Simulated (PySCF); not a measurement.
**CaH (SMILES [CaH]): levels of theory compared**

We compute a comparison of 6 runs (UHF/3-21G, UHF/def2-SVP, U-r2SCAN/6-31G, UB3LYP/6-31G*, UPBE/6-31G**, UMP2/def2-TZVP) of CaH. Input form: a Python script.

The calculation is run with PySCF 2.14.0.

**Experimental background.**

**Q: Where do the lowest electronic transitions lie?**
A: Laser-induced fluorescence on a cryogenic buffer-gas beam puts the 0-0 line to $A\,^2\Pi_{1/2}$ ($J'=1/2$) at $431.274552$ THz and that to $B\,^2\Sigma^+$ ($N'=0$) at $472.026689$ THz, each within $0.00006$ THz [1]. Both are single lines from the $N''=1$, $J''=3/2$, $F''=2$ level of $X\,^2\Sigma^+$, with the hyperfine structure of the upper states unresolved [1]. They are therefore not band origins.

**Q: What are the vibrational spacings?**
A: Differences between lines of the same experiment give $37.7718$ THz for $v=0$ to $1$ in the ground state and $36.6249$ THz for $v=1$ to $2$, both at $N=1$ [1]. The $v=0$ to $1$ spacing is $38.8393$ THz in $A\,^2\Pi_{1/2}$ and $37.3022$ THz in $B\,^2\Sigma^+$ [1]. A compiled harmonic frequency for the ground state of $^{40}\mathrm{Ca}^{1}\mathrm{H}$ is $1299\ \mathrm{cm^{-1}}$ [3]. This is the number to set beside a harmonic calculation, since anharmonicity lowers the first measured spacing by about $40\ \mathrm{cm^{-1}}$.

**Q: What is known of the geometry?**
A: The compiled equilibrium bond length, from molecular spectroscopy, is $2.0020$ Å [3]. Millimetre-wave absorption, on metal vapour reacted with hydrogen atoms, gives a compiled rotational constant $B_0 = 126.7729$ GHz for the main isotopologue [4]. $B_0$ includes zero-point motion and lies about 1% below the constant of the equilibrium structure.

**Q: What is the enthalpy of formation?**
A: Compiled values for the gas, formed from the elements, are $54.7$ kcal/mol at $298.15$ K and $55$ kcal/mol at 0 K [2].

**Q: What are the electron $g$ values?**
A: The compiled values are $g_\parallel - 2 = (13 \pm 4)\times10^{-4}$ and $g_\perp - 2 = (-34 \pm 4)\times10^{-4}$ [5]. They probably come from electron spin resonance of matrix-isolated molecules rather than of the free gas, so a small matrix shift may be included. They are counted from exactly 2, so a calculated shift from the free-electron value needs about $23\times10^{-4}$ added before comparison.

Sources

[1] "Probing the limits of optical cycling in a predissociative diatomic molecule" (2023, arXiv:2306.01184)
[2] a printed reference work, on thermochemical properties of cadmium and calcium compounds
[3] a printed reference work, on spectroscopic constants of diatomic molecules
[4] a printed reference work, on millimeter-wave rotational spectroscopy of metal-containing small molecules
[5] a printed reference work, on relativistic calculation of molecular electronic g-tensors

This is context; the session makes no direct comparison.

### 1 The molecule

The species is CaH (2 atoms), meant as a doublet with charge 0. As SMILES, `[CaH]`. Geometry: relaxed at PBE0-D4/def2-TZVP.

Bond lengths: Ca1–H2 1.990 Å.

### 2 Energy and forces at UHF/3-21G (run 1)

File job.py:

```python
# CaH
from pyscf import gto

molecule = gto.M(
    atom='''
Ca     0.000000     0.000000     0.037870
H      0.000000     0.000000     3.798047
''',
    basis='3-21g',
    charge=0,
    max_memory=1860,
    verbose=4,
    spin=1,
    unit='bohr',
)

myscf = molecule.UHF()
myscf.conv_tol = 1e-10
myscf.kernel()
if not myscf.converged:
    myscf = myscf.newton().run(myscf.mo_coeff, myscf.mo_occ)

e_tot = myscf.e_tot
print('E = %.10f Eh' % e_tot)
grad = myscf.nuc_grad_method().kernel()
dip = myscf.dip_moment()
pop, q = myscf.mulliken_pop()
```

Run with:

```
$ OMP_NUM_THREADS=1 python job.py
```

Standard output:

```text
PySCF version 2.14.0

[INPUT] num. atoms = 2
[INPUT] num. electrons = 21
[INPUT] charge = 0
[INPUT] spin (= nelec alpha-beta = 2S) = 1
[INPUT] symmetry False subgroup None
[INPUT] Mole.unit = bohr
[INPUT] Symbol           X                Y                Z      unit          X                Y                Z       unit  Magmom
[INPUT]  1 Ca     0.000000000000   0.000000000000   0.020039940978 AA    0.000000000000   0.000000000000   0.037870000000 Bohr   0.0
[INPUT]  2 H      0.000000000000   0.000000000000   2.009839918403 AA    0.000000000000   0.000000000000   3.798047000000 Bohr   0.0

nuclear repulsion = 5.31889855185009
number of shells = 11
number of NR pGTOs = 42
number of NR cGTOs = 19
basis = 3-21g
ecp = {}

[... 61 lines left out ...]
converged SCF energy = -673.936214481155  <S^2> = 0.75974583  2S+1 = 2.0097222
[... 2 lines left out ...]
******** <class 'pyscf.grad.uhf.Gradients'> for <class 'pyscf.scf.uhf.UHF'> ********
unit = Eh/Bohr
--------------- UHF gradients ---------------
         x                y                z
0 Ca    -0.0000000000    -0.0000000000     0.0247748758
1 H     0.0000000000     0.0000000000    -0.0247748758
----------------------------------------------
Dipole moment(X, Y, Z, Debye): -0.00000,  0.00000, -2.18299
 ** Mulliken pop       alpha | beta **
pop of  0 Ca 1s        0.99996 | 0.99993
pop of  0 Ca 2s        0.99941 | 0.99913
pop of  0 Ca 3s        0.99984 | 0.99811
[... 16 lines of this table left out ...]
In total            11.00000 | 10.00000
 ** Mulliken atomic charges   ( Nelec_alpha | Nelec_beta ) **
charge of  0Ca =      0.41319  (    10.21260      9.37421 )
charge of  1H =     -0.41319  (     0.78740      0.62579 )
```

Wall time 1.2 s (1 thread of Arm Neoverse N1, shared host); peak memory 0.12 GiB.

### 3 Energy and forces at UHF/def2-SVP (run 2)

File job.py:

```python
import pyscf.grad
from pyscf import gto

mol = gto.Mole()
mol.atom = '''
Ca       0.000000       0.000000       0.020040
H        0.000000       0.000000       2.009840
'''
mol.basis = 'def2-svp'
mol.max_memory = 1860
mol.spin = 1
mol.verbose = 4
mol.build()

mf = mol.UHF()
mf.conv_tol = 1e-10
mf.kernel()
if not mf.converged:
    mf = mf.newton().run(mf.mo_coeff, mf.mo_occ)

e_tot = mf.e_tot
print(f'total energy: {e_tot:.8f} hartree')
grad = mf.Gradients().kernel()
mf.analyze()
```

Run with:

```
$ OMP_NUM_THREADS=1 python job.py
```

Standard output:

```text
PySCF version 2.14.0

[INPUT] num. atoms = 2
[INPUT] num. electrons = 21
[INPUT] charge = 0
[INPUT] spin (= nelec alpha-beta = 2S) = 1
[INPUT] symmetry False subgroup None
[INPUT] Mole.unit = angstrom
[INPUT] Symbol           X                Y                Z      unit          X                Y                Z       unit  Magmom
[INPUT]  1 Ca     0.000000000000   0.000000000000   0.020040000000 AA    0.000000000000   0.000000000000   0.037870111536 Bohr   0.0
[INPUT]  2 H      0.000000000000   0.000000000000   2.009840000000 AA    0.000000000000   0.000000000000   3.798047154196 Bohr   0.0

nuclear repulsion = 5.31889849150669
number of shells = 13
number of NR pGTOs = 68
number of NR cGTOs = 29
basis = def2-svp
ecp = {}

[... 70 lines left out ...]
total energy: -677.20973486 hartree
[... 10 lines left out ...]
Nuclear Repulsion Energy =               5.318898491506685
[... 1 line left out ...]
Two-electron Energy =                  255.480037853946698
[... 1 line left out ...]
DFT Exchange-Correlation Energy =      -35.626954713102037
[... 4 lines left out ...]
MO #2   energy= -16.7901958060952  | -16.7875980164483  occ= 1 | 1
[... 2 lines left out ...]
MO #29  energy= 1.94708288572542   | 1.95985033720861   occ= 0 | 0
[... 47 lines left out ...]
Dipole moment(X, Y, Z, Debye):  0.00000,  0.00000, -3.15432
```

Wall time 1.6 s (1 thread of Arm Neoverse N1, shared host); peak memory 0.12 GiB.

Runs 3 to 5 aren't shown in full; the table further down has their settings and results.

### 4 Energy and forces at UMP2/def2-TZVP (run 6)

File run.py:

```python
from pyscf import gto, scf, mp

mol = gto.M(
    atom='Ca 0.000000 0.000000 0.020040; H -0.000000 -0.000000 2.009840',
    spin=1,
    max_memory=1860,
    verbose=4,
    basis='def2-tzvp',
)

myscf = scf.UHF(mol)
myscf.conv_tol = 1e-10
myscf.kernel()
if not myscf.converged:
    myscf = myscf.newton().run(myscf.mo_coeff, myscf.mo_occ)

pt = mp.MP2(myscf, frozen=5).run()
e_tot = pt.e_tot
print(f'total energy: {e_tot:.8f} hartree')
grad = pt.nuc_grad_method().kernel()
myscf.analyze()
```

Run with:

```
$ OMP_NUM_THREADS=1 python run.py
```

Standard output:

```text
PySCF version 2.14.0

[INPUT] num. atoms = 2
[INPUT] num. electrons = 21
[INPUT] charge = 0
[INPUT] spin (= nelec alpha-beta = 2S) = 1
[INPUT] symmetry False subgroup None
[INPUT] Mole.unit = angstrom
[INPUT] Symbol           X                Y                Z      unit          X                Y                Z       unit  Magmom
[INPUT]  1 Ca     0.000000000000   0.000000000000   0.020040000000 AA    0.000000000000   0.000000000000   0.037870111536 Bohr   0.0
[INPUT]  2 H      0.000000000000   0.000000000000   2.009840000000 AA    0.000000000000   0.000000000000   3.798047154196 Bohr   0.0

nuclear repulsion = 5.31889849150669
number of shells = 18
number of NR pGTOs = 81
number of NR cGTOs = 42
basis = def2-tzvp
ecp = {}

[... 82 lines left out ...]
total energy: -677.49740958 hartree
[... 7 lines left out ...]
Nuclear Repulsion Energy =               5.318898491506685
[... 1 line left out ...]
Two-electron Energy =                  255.270965131529636
[... 1 line left out ...]
DFT Exchange-Correlation Energy =      -35.620783576831741
[... 4 lines left out ...]
MO #2   energy= -16.8080493413306  | -16.8059129757239  occ= 1 | 1
[... 2 lines left out ...]
MO #42  energy= 2.88165612143948   | 2.89316116644612   occ= 0 | 0
[... 60 lines left out ...]
Dipole moment(X, Y, Z, Debye): -0.00000,  0.00000, -2.11784
```

It took 2.6 s on 1 thread of Arm Neoverse N1, shared host; peak memory 0.21 GiB.

### 5 All runs side by side

```
run                                level  integration grid  Cartesian functions  energy (Eh)  dipole moment (D) of the reference  HOMO energy (eV)  LUMO energy (eV)  wall time
  1                            UHF/3-21G                 –                   no  -673.936214                                2.18             -5.71              0.36      1.2 s
  2                         UHF/def2-SVP                 –                   no  -677.209735                                3.15             -5.47              0.47      1.6 s
  3                       U-r2SCAN/6-31G                 5                   no  -678.017909                                2.25             -3.63             -2.15      6.3 s
  4  UB3LYP/6-31G* (Cartesian functions)                 5                  yes  -678.091242                                2.09             -3.94             -2.22      5.4 s
  5   UPBE/6-31G** (spherical functions)                 5                   no  -677.837810                                1.82             -3.47             -2.58      5.7 s
  6                       UMP2/def2-TZVP                 –                   no  -677.497410                                2.12             -5.58              0.32      2.6 s
```

### 6 Outcome

| quantity | value |
| --- | --- |
| run 6: total energy | -677.49741 Eh |
| run 6: dipole moment (Hartree–Fock density) | 2.12 D |
| run 6: HOMO energy (Hartree–Fock orbitals) (highest over α and β) | -5.58 eV |
| run 6: LUMO energy (Hartree–Fock orbitals) (lowest over α and β) | 0.32 eV |
| run 6: correlation energy (5 core orbitals frozen) | -197.9 mEh |
| run 6: ⟨S²⟩ of the reference determinant | 0.753 |
| run 6: largest force on an atom | 0.195 eV/Å |

What this shows: Over runs 1, 2, 3, 4, 5 the dipole moment (its size) runs from 1.82 D (UPBE/6-31G**) to 3.15 D (UHF/def2-SVP). The two ends differ in method and basis. Totals of different functionals can't be ranked against each other. All runs together took 23 s, the longest 6.3 s.
